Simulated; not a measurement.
# O2 (triplet): geometry and frequencies at several levels

Aim: geometry and frequencies at several levels, for O2 (triplet), with the cost of each level. Spin multiplicity 3.

Method: the levels named in each step.

### 1 The starting structure

Bond lengths: O1–O2 1.210 Å.

Structure file:

```xyz
2

O     0.0000    0.0000    0.0000
O     0.0000    0.0000    1.2098
```

### 2 A rough first relaxation, PBE-D4/def2-SVP

Contents of input.yaml:

```yaml
crystal:
  periodic: [false, false, false]
  atoms:
    - { symbol: O, position_ang: [0.0, 0.0, 0.0] }
    - { symbol: O, position_ang: [0.0, 0.0, 1.20982] }
magnetization:
  spin_polarized: true
  initial_magnetization: 2
basis:
  gaussian: { orbitals: def2-SVP }
hamiltonian:
  xc: pbe
  dispersion: d4
relax:
  f_tol: 0.03
  max_steps: 200
```

The run is started by

```
$ dft run input.yaml --threads 1 --pin off --max-ram 2560MiB --backend cpu --events-out ev --progress --plain --runs-dir out
```

Further steps of the session: Relaxation, HF/STO-3G; Frequencies, HF/STO-3G; Relaxation, HF/6-31G*; Frequencies, HF/6-31G*; Relaxation, LDA/def2-SVP; Frequencies, LDA/def2-SVP; Relaxation, PBE-D4/def2-SVP; Frequencies, PBE-D4/def2-SVP; Relaxation, PBE0-D4/def2-TZVPP; Relaxation, MP2/def2-TZVPP; Frequencies, MP2/def2-TZVPP.

Q: Predict the outcome of this session. Wanted: O1–O2 at MP2/def2-TZVPP; frequencies at MP2/def2-TZVPP.

The runs gave:

| quantity | value |
| --- | --- |
| O1–O2 at MP2/def2-TZVPP | 1.223 Å |
| frequencies at MP2/def2-TZVPP | 1464 cm⁻¹ |

In words: The O–O distance spreads over 0.104 Å, from HF/6-31G* (shortest) to HF/STO-3G. The geometry at MP2/def2-TZVPP gives a rotational constant B of 1.4093 cm⁻¹ for the commonest isotopes; measured is 1.43765 cm⁻¹ (a printed reference work, textbook), a miss of -2.0 %. The misses by level: HF/STO-3G -9.3 % (0.2 s); HF/6-31G* +7.5 % (0.36 s); LDA/def2-SVP +1.8 % (0.53 s); PBE-D4/def2-SVP -0.5 % (0.23 s); PBE0-D4/def2-TZVPP +3.1 % (2.3 s); MP2/def2-TZVPP -2.0 % (2.5 s). No mode is imaginary, so the geometry is a minimum. Measured frequency of O2: 1550 cm⁻¹ (300 K; molecule solution; “Nickel Site Modification by High-Valence Doping: Effect of Tantalum Impurities on the Alkaline Water Electro-Oxidation by NiO Probed by Operando Raman Spectroscopy”, 2022, pmc:9171717). This calculation gives 1464 cm⁻¹ (-5.6 %). 3 values of this kind are on record (1550 to 1556 cm⁻¹); this one was drawn at random among those near their median. The calculated value is harmonic.

**Sources of the measured values.**

A printed reference work, textbook reports, for the gas of O2: rotational constant 1.43765 cm⁻¹.

From “Nickel Site Modification by High-Valence Doping: Effect of Tantalum Impurities on the Alkaline Water Electro-Oxidation by NiO Probed by Operando Raman Spectroscopy”, 2022, pmc:9171717, for a solution of O2 at 300 K: vibrational band 1550 cm⁻¹.

Timing: 12 timed runs behind this (inputs of 2 atoms) took 0.22 to 4.5 s of wall time each (median 0.57 s), on one thread of Arm Neoverse V1 or Intel Xeon 6975P-C (Granite Rapids). Among them: PBE-D4/def2-SVP relaxation, 0.23 s; LDA/def2-SVP relaxation, 0.55 s; LDA/def2-SVP vibrational analysis, 0.59 s; MP2/def2-TZVPP relaxation, 2.5 s; MP2/def2-TZVPP vibrational analysis, 3.1 s; PBE0-D4/def2-TZVPP relaxation, 4.5 s. The times give a sense of scale, and aren't a controlled comparison. The hosts were shared, and the program was a development build.
